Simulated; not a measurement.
# PbSe: under pressure, part 2 of 3

Aim: for PbSe, find the equilibrium cell, tighten the relaxation for response calculations and put it under pressure.

DFT PBE+D3(BJ), scalar-relativistic, plane waves, PAW. Earlier steps stand in the parts before.

## 7. Relaxing at 6 GPa

At a set pressure the run lowers the enthalpy E + PV, so the energy alone may rise along the way.

File input.yaml:

```yaml
crystal:
  lattice:
    - [0.0, 3.0670873338, 3.0670873338]
    - [3.0670873338, 0.0, 3.0670873338]
    - [3.0670873338, 3.0670873338, 0.0]
  atoms:
    - { symbol: Pb, position: [0.0, 0.0, 0.0] }
    - { symbol: Se, position: [0.5, 0.5, 0.5] }
basis:
  ecutwfc: 420
kpoints:
  mp_grid: { grid: [10, 10, 10] }
hamiltonian:
  xc: pbe
  dispersion: d3bj
scf:
  occupations: { method: fixed }
output:
  forces: true
  stress: true
  eigenvalues: true
relax:
  adjacent_minimum: "off"
  f_tol: 0.001
  max_steps: 60
  cell: { stress_tol: 0.02, p_target: 6.0 }
```

Run with:

```console
> dft run input.yaml --threads 1 --pin off --max-ram 1228MiB --backend cpu --events-out ev --progress --plain --runs-dir out
```

What it wrote:

```text
Warning: RAYON_NUM_THREADS=1 ignored (pool sized by the plan → 1); use --threads N
Engine: dft, aarch64-unknown-linux-gnu
Pseudopotentials: kind: paw
Pseudopotential: Pb, paw, valence charge 14, recommended cutoff 420 eV (normal), Pb.paw
Pseudopotential: Se, paw, valence charge 16, recommended cutoff 420 eV (normal), Se.paw
Functional definition: PBE
  parameter kappa = 0.804
  parameter beta = 0.06672455060314922
  exchange = pbe_x(kappa = kappa, mu = beta*pi^2/3)
  correlation = pbe_c(beta = beta)
Crystal: 2 atoms, lattice volume = 57.704 Å³
Basis set: ecut = 420 eV, 1139 PW (Γ), exchange–correlation on 60×60×60 points (8 copies of the dense FFT grid, shifted against one another)
Bands: 19, of which v1, the nominal top of the filled ones, is band 15 counted from 1 (14 counted from 0)
Symmetry: 48 space group operations
Space group: Fm-3m (ITA 225), of the structure as read, at distance tolerance 3.9e-5 Å
k-points: 47 of 1000
Non-local potential: Pb, projectors of the file, l = 0: 2, l = 1: 2, l = 2: 2, l = 3: 2
Non-local potential: Se, projectors of the file, l = 0: 2, l = 1: 2, l = 2: 3, l = 3: 1
PAW form: soft (Blöchl's): semilocal exchange-correlation on the pseudo side does not see the compensation charge
PAW one-centre angular grid: Pb, 590 points (default); XC on 64 Gauss nodes
PAW one-centre angular grid: Se, 590 points (default); XC on 64 Gauss nodes
Initial density: superposition of atomic densities (neutral atoms: chi_scale 0, normalization atom), corrected by the library's trained network
Initial wavefunctions: pseudopotential atomic-orbital guess
Functional: x = pbe(κ = 0.804, μ = 0.2195149727645171), c = pbe(β = 0.06672455060314922)
SCF iter   1: F=—  HF=-17377.340442 eV  |F-HF|=—  |Δ(HF+E_count)|=         —  Δρ=5.91e-4  dr2=2.26e-4  ethr=1.77e-3  ⟨swp⟩=4.6  Hψ=3585  notcnv=0  defer=71
preconditioner: auto → none  [insulator: Δε(μ)=0.309 eV  Ē_g=15.300 eV  n_scr=14 (ndim 8)  ℏωp=21.9 eV  f_vac=0.019  ε∞_Penn≈3.0]
SCF iter   2: F=—  HF=-17377.339430 eV  |F-HF|=—  |Δ(HF+E_count)|=   1.01e-3  Δρ=3.77e-4  dr2=4.24e-5  ethr=7.52e-7  ⟨swp⟩=2.1  Hψ=2081  notcnv=0  defer=85
SCF iter   3: F=—  HF=-17377.339439 eV  |F-HF|=—  |Δ(HF+E_count)|=   8.95e-6  Δρ=1.91e-4  dr2=1.04e-5  ethr=1.41e-7  ⟨swp⟩=2.0  Hψ=1587  notcnv=0  defer=74
SCF iter   4: F=—  HF=-17377.339457 eV  |F-HF|=—  |Δ(HF+E_count)|=   1.81e-5  Δρ=6.19e-5  dr2=2.80e-6  ethr=3.47e-8  ⟨swp⟩=2.0  Hψ=1596  notcnv=0  defer=86
SCF iter   5: F=—  HF=-17377.339456 eV  |F-HF|=—  |Δ(HF+E_count)|=   1.16e-6  Δρ=2.08e-5  dr2=2.80e-7  ethr=9.32e-9  ⟨swp⟩=2.0  Hψ=1345  notcnv=0  defer=84
SCF iter   6: F=-17377.339456 eV  HF=-17377.339456 eV  |F-HF|=6.50e-9  |Δ(HF+E_count)|=   1.34e-7  Δρ=3.74e-6  dr2=6.61e-9  ethr=3.33e-10  ⟨swp⟩=7.8  Hψ=4829  notcnv=0
SCF 1 converged in 6 iterations: F = -17377.339456 eV  dr2 = 6.61e-9
relax step   1: F+E_penalty+E_count = -17377.33945561 eV  Δ(F+E_penalty+E_count) = +0.000e0 eV  max|allowed force component| = 9.696e-31 eV/Å  Δτ_max = 0.0000 Å  P = -0.001 GPa  Ω = 57.704 Å³  (6 SCF iters, dr2 threshold 1.00e-7 eV, accepted)
Crystal: 2 atoms, lattice volume = 49.670 Å³
Basis set: ecut = 420 eV, 941 PW (Γ), exchange–correlation on 60×60×60 points (8 copies of the dense FFT grid, shifted against one another)
Initial density: handed on by an earlier stage of this run
Initial wavefunctions: those handed on with the density
iter 1 solved again at ethr=2.77e-5 eV; its pass at ethr=3.10e-3 eV (dr2=8.30e-3 eV) is discarded
SCF iter   1: F=—  HF=-17377.107806 eV  |F-HF|=—  |Δ(HF+E_count)|=         —  Δρ=3.16e-3  dr2=7.70e-3  ethr=2.77e-5  ⟨swp⟩=2.0  Hψ=4900  notcnv=0  defer=85
preconditioner: auto → none  [insulator: Δε(μ)=0.305 eV  Ē_g=15.864 eV  n_scr=14 (ndim 8)  ℏωp=23.6 eV  f_vac=0.001  ε∞_Penn≈3.2]
SCF iter   2: F=—  HF=-17377.106883 eV  |F-HF|=—  |Δ(HF+E_count)|=   9.22e-4  Δρ=1.65e-3  dr2=1.37e-3  ethr=2.57e-5  ⟨swp⟩=2.7  Hψ=1221  notcnv=0  defer=86
SCF iter   3: F=—  HF=-17377.107079 eV  |F-HF|=—  |Δ(HF+E_count)|=   1.96e-4  Δρ=6.06e-4  dr2=2.46e-4  ethr=4.57e-6  ⟨swp⟩=3.1  Hψ=1706  notcnv=0  defer=86
SCF iter   4: F=—  HF=-17377.107088 eV  |F-HF|=—  |Δ(HF+E_count)|=   8.70e-6  Δρ=1.13e-4  dr2=4.40e-6  ethr=8.19e-7  ⟨swp⟩=3.0  Hψ=1576  notcnv=0  defer=86
SCF iter   5: F=—  HF=-17377.107088 eV  |F-HF|=—  |Δ(HF+E_count)|=   7.66e-7  Δρ=4.27e-5  dr2=3.53e-7  ethr=1.47e-8  ⟨swp⟩=2.0  Hψ=1598  notcnv=0  defer=5
SCF iter   6: F=-17377.107089 eV  HF=-17377.107089 eV  |F-HF|=1.16e-8  |Δ(HF+E_count)|=   3.03e-7  Δρ=8.30e-6  dr2=1.57e-8  ethr=6.67e-10  ⟨swp⟩=7.2  Hψ=4266  notcnv=0
SCF 2 converged in 6 iterations: F = -17377.107089 eV  dr2 = 1.57e-8
relax step   2: F+E_penalty+E_count = -17377.10708877 eV  Δ(F+E_penalty+E_count) = +2.324e-1 eV  max|allowed force component| = 1.007e-30 eV/Å  Δτ_max = 0.0000 Å  P = +10.633 GPa  Ω = 49.670 Å³  energy of the carried Pulay correction = +9.289e-4 eV  (6 SCF iters, dr2 threshold 2.00e-7 eV, accepted)
Crystal: 2 atoms, lattice volume = 52.877 Å³
Basis set: ecut = 420 eV, 1037 PW (Γ), exchange–correlation on 60×60×60 points (8 copies of the dense FFT grid, shifted against one another)
iter 1 solved again at ethr=5.87e-6 eV; its pass at ethr=3.10e-3 eV (dr2=1.76e-3 eV) is discarded
SCF iter   1: F=—  HF=-17377.264028 eV  |F-HF|=—  |Δ(HF+E_count)|=         —  Δρ=1.36e-3  dr2=1.50e-3  ethr=5.87e-6  ⟨swp⟩=2.6  Hψ=5138  notcnv=0  defer=86
preconditioner: auto → none  [insulator: Δε(μ)=0.011 eV  Ē_g=15.587 eV  n_scr=14 (ndim 8)  ℏωp=22.8 eV  f_vac=0.019  ε∞_Penn≈3.1]
SCF iter   2: F=—  HF=-17377.264006 eV  |F-HF|=—  |Δ(HF+E_count)|=   2.21e-5  Δρ=7.29e-4  dr2=3.09e-4  ethr=5.01e-6  ⟨swp⟩=2.0  Hψ=1182  notcnv=0  defer=87
SCF iter   3: F=—  HF=-17377.264088 eV  |F-HF|=—  |Δ(HF+E_count)|=   8.16e-5  Δρ=2.95e-4  dr2=6.67e-5  ethr=1.03e-6  ⟨swp⟩=2.7  Hψ=1540  notcnv=0  defer=85
SCF iter   4: F=—  HF=-17377.264089 eV  |F-HF|=—  |Δ(HF+E_count)|=   1.67e-6  Δρ=5.24e-5  dr2=9.33e-7  ethr=2.22e-7  ⟨swp⟩=2.8  Hψ=1527  notcnv=0  defer=70
SCF iter   5: F=-17377.264090 eV  HF=-17377.264090 eV  |F-HF|=6.32e-8  |Δ(HF+E_count)|=   7.79e-7  Δρ=1.91e-5  dr2=8.48e-8  ethr=6.67e-10  ⟨swp⟩=7.8  Hψ=4801  notcnv=0
SCF 3 converged in 5 iterations: F = -17377.264090 eV  dr2 = 8.48e-8
relax step   3: F+E_penalty+E_count = -17377.26409019 eV  Δ(F+E_penalty+E_count) = -1.570e-1 eV  max|allowed force component| = 6.327e-31 eV/Å  Δτ_max = 0.0000 Å  P = +5.362 GPa  Ω = 52.877 Å³  energy of the carried Pulay correction = +5.299e-4 eV  (5 SCF iters, dr2 threshold 2.00e-7 eV, accepted)
Crystal: 2 atoms, lattice volume = 52.467 Å³
Basis set: ecut = 420 eV, 965 PW (Γ), exchange–correlation on 60×60×60 points (8 copies of the dense FFT grid, shifted against one another)
iter 1 solved again at ethr=3.42e-7 eV; its pass at ethr=3.10e-3 eV (dr2=1.03e-4 eV) is discarded
SCF iter   1: F=—  HF=-17377.249672 eV  |F-HF|=—  |Δ(HF+E_count)|=         —  Δρ=1.66e-4  dr2=2.26e-5  ethr=3.42e-7  ⟨swp⟩=2.4  Hψ=4492  notcnv=0  defer=86
preconditioner: auto → none  [insulator: Δε(μ)=0.051 eV  Ē_g=15.627 eV  n_scr=14 (ndim 8)  ℏωp=22.9 eV  f_vac=0.011  ε∞_Penn≈3.2]
SCF iter   2: F=—  HF=-17377.249670 eV  |F-HF|=—  |Δ(HF+E_count)|=   1.91e-6  Δρ=9.01e-5  dr2=4.47e-6  ethr=7.54e-8  ⟨swp⟩=2.1  Hψ=1100  notcnv=0  defer=85
SCF iter   3: F=—  HF=-17377.249671 eV  |F-HF|=—  |Δ(HF+E_count)|=   5.29e-7  Δρ=3.30e-5  dr2=8.79e-7  ethr=1.49e-8  ⟨swp⟩=2.9  Hψ=1538  notcnv=0  defer=85
SCF iter   4: F=-17377.249671 eV  HF=-17377.249671 eV  |F-HF|=5.61e-9  |Δ(HF+E_count)|=   5.26e-8  Δρ=5.83e-6  dr2=1.25e-8  ethr=6.67e-10  ⟨swp⟩=8.3  Hψ=4895  notcnv=0
SCF 4 converged in 4 iterations: F = -17377.249671 eV  dr2 = 1.25e-8
relax step   4: F+E_penalty+E_count = -17377.24967060 eV  Δ(F+E_penalty+E_count) = +1.442e-2 eV  max|allowed force component| = 4.273e-31 eV/Å  Δτ_max = 0.0000 Å  P = +5.950 GPa  Ω = 52.467 Å³  energy of the carried Pulay correction = +5.787e-4 eV  (4 SCF iters, dr2 threshold 2.00e-7 eV, accepted)
Crystal: 2 atoms, lattice volume = 52.434 Å³
iter 1 solved again at ethr=2.42e-9 eV; its pass at ethr=3.10e-3 eV (dr2=7.26e-7 eV) is discarded
SCF iter   1: F=—  HF=-17377.248432 eV  |F-HF|=—  |Δ(HF+E_count)|=         —  Δρ=1.63e-5  dr2=1.80e-7  ethr=2.42e-9  ⟨swp⟩=2.3  Hψ=4359  notcnv=0
preconditioner: auto → none  [insulator: Δε(μ)=0.053 eV  Ē_g=15.628 eV  n_scr=14 (ndim 8)  ℏωp=22.9 eV  f_vac=0.011  ε∞_Penn≈3.2]
SCF iter   2: F=—  HF=-17377.248433 eV  |F-HF|=—  |Δ(HF+E_count)|=   8.63e-7  Δρ=8.49e-6  dr2=4.15e-8  ethr=6.02e-10  ⟨swp⟩=2.2  Hψ=1117  notcnv=0
SCF iter   3: F=—  HF=-17377.248433 eV  |F-HF|=—  |Δ(HF+E_count)|=   2.58e-8  Δρ=3.78e-6  dr2=1.08e-8  ethr=1.38e-10  ⟨swp⟩=2.0  Hψ=1128  notcnv=0
SCF iter   4: F=-17377.248433 eV  HF=-17377.248433 eV  |F-HF|=2.18e-11  |Δ(HF+E_count)|=   1.65e-9  Δρ=5.33e-7  dr2=1.45e-10  ethr=2.10e-11  ⟨swp⟩=6.8  Hψ=4070  notcnv=0
SCF 5 converged in 4 iterations: F = -17377.248433 eV  dr2 = 1.45e-10
relax step   5: F+E_penalty+E_count = -17377.24843269 eV  Δ(F+E_penalty+E_count) = +1.238e-3 eV  max|allowed force component| = 8.299e-31 eV/Å  Δτ_max = 0.0000 Å  P = +5.998 GPa  Ω = 52.434 Å³  energy of the carried Pulay correction = +5.826e-4 eV  (4 SCF iters, dr2 threshold 6.30e-9 eV, accepted)
Initial wavefunctions: pseudopotential atomic-orbital guess (no wavefunctions were taken with the density)
iter 1 solved again at ethr=9.59e-8 eV; its pass at ethr=3.10e-3 eV (dr2=2.88e-5 eV) is discarded
SCF iter   1: F=—  HF=-17377.247896 eV  |F-HF|=—  |Δ(HF+E_count)|=         —  Δρ=1.08e-4  dr2=1.14e-6  ethr=9.59e-8  ⟨swp⟩=3.1  Hψ=6119  notcnv=0  defer=86
SCF iter   2: F=—  HF=-17377.247899 eV  |F-HF|=—  |Δ(HF+E_count)|=   3.32e-6  Δρ=5.03e-5  dr2=2.19e-7  ethr=3.81e-9  ⟨swp⟩=2.0  Hψ=1533  notcnv=0  defer=73
SCF iter   3: F=—  HF=-17377.247899 eV  |F-HF|=—  |Δ(HF+E_count)|=   2.89e-7  Δρ=1.17e-5  dr2=1.14e-8  ethr=7.28e-10  ⟨swp⟩=2.2  Hψ=1156  notcnv=0  defer=74
SCF iter   4: F=—  HF=-17377.247899 eV  |F-HF|=—  |Δ(HF+E_count)|=   2.16e-8  Δρ=1.40e-6  dr2=1.08e-9  ethr=3.81e-11  ⟨swp⟩=2.0  Hψ=1598  notcnv=0  defer=73
SCF iter   5: F=—  HF=-17377.247899 eV  |F-HF|=—  |Δ(HF+E_count)|=  6.91e-11  Δρ=7.00e-7  dr2=1.18e-10  ethr=3.59e-12  ⟨swp⟩=3.0  Hψ=1598  notcnv=0  defer=73
SCF iter   6: F=—  HF=-17377.247899 eV  |F-HF|=—  |Δ(HF+E_count)|=  5.09e-11  Δρ=1.32e-7  dr2=3.97e-12  ethr=1.00e-12  ⟨swp⟩=1.0  Hψ=893  notcnv=0  defer=73
SCF iter   7: F=-17377.247899 eV  HF=-17377.247899 eV  |F-HF|=3.64e-12  |Δ(HF+E_count)|=  3.64e-12  Δρ=1.68e-8  dr2=4.60e-14  ethr=1.00e-12  ⟨swp⟩=8.0  Hψ=4775  notcnv=0
SCF 6 converged in 7 iterations: F = -17377.247899 eV  dr2 = 4.60e-14
relax step   6: F+E_penalty+E_count = -17377.24789924 eV  Δ(F+E_penalty+E_count) = +5.335e-4 eV  max|allowed force component| = 7.560e-31 eV/Å  Δτ_max = 0.0000 Å  P = +5.993 GPa  Ω = 52.434 Å³  stress off target by 6.54e-3 GPa  SCF on the basis re-selected at this cell (its energy is not comparable with the rows above)  (7 SCF iters)
basis re-selected at this cell: Δ(F+E_penalty+E_count) = +5.335e-4 eV, ΔP = -0.005 GPa vs the last step (what re-selecting the basis moved, of the pressure what is left beyond the Pulay correction that the steps carried, after the strain that the cell walked since its last selection, with what the two solves' SCF thresholds leave and, on support functions, any second-order correction that the steps lacked; it is no measure of the basis error at this ecutwfc). This SCF's stress stands 6.54e-3 GPa from its target on what of the cell is left free (relax.cell.stress_tol is 2.00e-2 GPa) and its largest allowed force component is 7.56e-31 eV/Å (relax.f_tol is 1.00e-3 eV/Å): within both
SCF converged after 7 iterations
Free energy (F): -17377.247899 eV
Harris-Foulkes:  -17377.247899 eV  (|F-HF|=3.64e-12)
Internal energy: -17377.247899 eV  (E = F + TS)
E sigma→0 (E₀):  -17377.247899 eV
Fermi energy:    10.611794 eV
--- Per-component energies (eV) ---
  E_band       = -389.343753
  E_kinetic    = 409.192992
  E_local      = -3382.642189  (includes V_loc(G=0)·N_el)
  E_nonlocal   = -245.926948
  E_hartree    = 1587.670410
  E_xc         = -327.080409
  E_vxc        = -233.245646  (∫ρ·V_xc dr)
  E_paw        = -12314.767768  (= ΣΔE_a)
  E_vpaw       = -112.062275  (= ΣTr[D̂ρ^β])
  E_aug_tail   = -0.000501  (compensation charges beyond the density's cutoff)
  E_ewald      = -3102.886006
  E_disp       = -0.807481  (pairwise vdW)
  E_smearing   = -0.000000  (= −TS)
  E_closure    = 0.000000  (closes the sum)
  Σ components = -17377.247899   (vs F -17377.247899, Δ=0.00e0)
--- Forces (eV/Å), atoms counted from 1 ---
  atom   1  Pb    -0.00000000    -0.00000000     0.00000000
  atom   2  Se     0.00000000    -0.00000000     0.00000000
  max |Σ_I F_I| component: 1.12e-30 eV/Å
--- Stress (GPa, compression-positive) ---
        5.993460      -0.000000      -0.000000
       -0.000000       5.993460       0.000000
       -0.000000       0.000000       5.993460
  P = ⅓ Tr σ = 5.9935 GPa (59.935 kbar)
--- Band table (eV; the first three rows and the last of 47) ---
  k-point 0: bands = ["-37.0494", "-37.0494", "-37.0462", "-37.0462", "-37.0462", "-6.4641", "-6.4641", "-6.4630", "-6.4630", "-6.4630", "-3.8509", "4.4168", "8.2475", "8.2475", "8.2475", "15.4673", "15.4673", "15.4673", "16.8719"]
  k-point 1: bands = ["-37.0494", "-37.0494", "-37.0462", "-37.0462", "-37.0462", "-6.4676", "-6.4676", "-6.4626", "-6.4588", "-6.4588", "-3.7621", "4.0500", "8.2786", "8.2786", "8.5237", "14.5964", "14.9058", "14.9058", "16.7477"]
  k-point 2: bands = ["-37.0494", "-37.0494", "-37.0462", "-37.0462", "-37.0462", "-6.4770", "-6.4770", "-6.4620", "-6.4471", "-6.4471", "-3.5072", "3.2167", "8.3710", "8.3710", "9.0915", "13.2763", "13.8915", "13.8915", "16.7534"]
  k-point 46: bands = ["-37.0494", "-37.0493", "-37.0462", "-37.0461", "-37.0460", "-6.6206", "-6.4632", "-6.4601", "-6.4323", "-6.3995", "-2.0063", "2.2438", "5.3417", "5.9230", "9.1632", "12.8877", "15.0393", "15.9665", "17.7909"]
--- Relaxed structure (5 steps of the walk, 5 accepted, 1 SCFs on fresh bases) ---
  F+E_penalty+E_count = -17377.24789924 eV   max|allowed force component| = 7.560e-31 eV/Å   (the final SCF, on the basis selected at the relaxed cell)
  cell:  # Å, volume = 52.4339 Å³
    - [1.9187260313124702e-33, 2.9707123632885537, 2.9707123632885537]
    - [2.9707123632885537, 1.0150936470031937e-33, 2.9707123632885537]
    - [2.9707123632885537, 2.9707123632885537, 4.4504890099822414e-34]
  atoms:
    - { symbol: Pb, position: [-1.439016557255467e-35, 1.0465574961857348e-35, 1.3081968702321645e-35] }
    - { symbol: Se, position: [0.5, 0.5, 0.5] }
```

It took 30 s on 1 thread of Arm Neoverse N1, shared host; peak memory 0.36 GiB.

The steps of the relaxation:

```csv
step,E - E(step 1) (eV/cell),largest force component (eV/Å),pressure (GPa),volume (Å³)
1,0.0000,0.0000,0.00,57.70
2,0.2324,0.0000,10.63,49.67
3,0.0754,0.0000,5.36,52.88
4,0.0898,0.0000,5.95,52.47
5,0.0910,0.0000,6.00,52.43
6,0.0916,0.0000,5.99,52.43
```

Step 1 is the start. Step 6 repeats the geometry before it on a plane-wave basis chosen anew for that cell, so its energy need not be comparable with the rows above.

Lengths and angles in the start's conventional setting:

«Before» is this run's own start.

|  | before | after | change |
| --- | --- | --- | --- |
| a (Å) | 6.134 | 5.941 | -3.1 % |
| b (Å) | 6.134 | 5.941 | -3.1 % |
| c (Å) | 6.134 | 5.941 | -3.1 % |
| volume (Å³/atom) | 28.85 | 26.22 | -9.1 % |
| shortest distance (Å) | 3.067 | 2.971 | -3.1 % |
| space group (0.01 Å) | Fm-3m | Fm-3m | same |

Forces and stress were held to the start's 48 operations: a distortion of lower symmetry was not tested.

(Continued in part 3 of 3.)
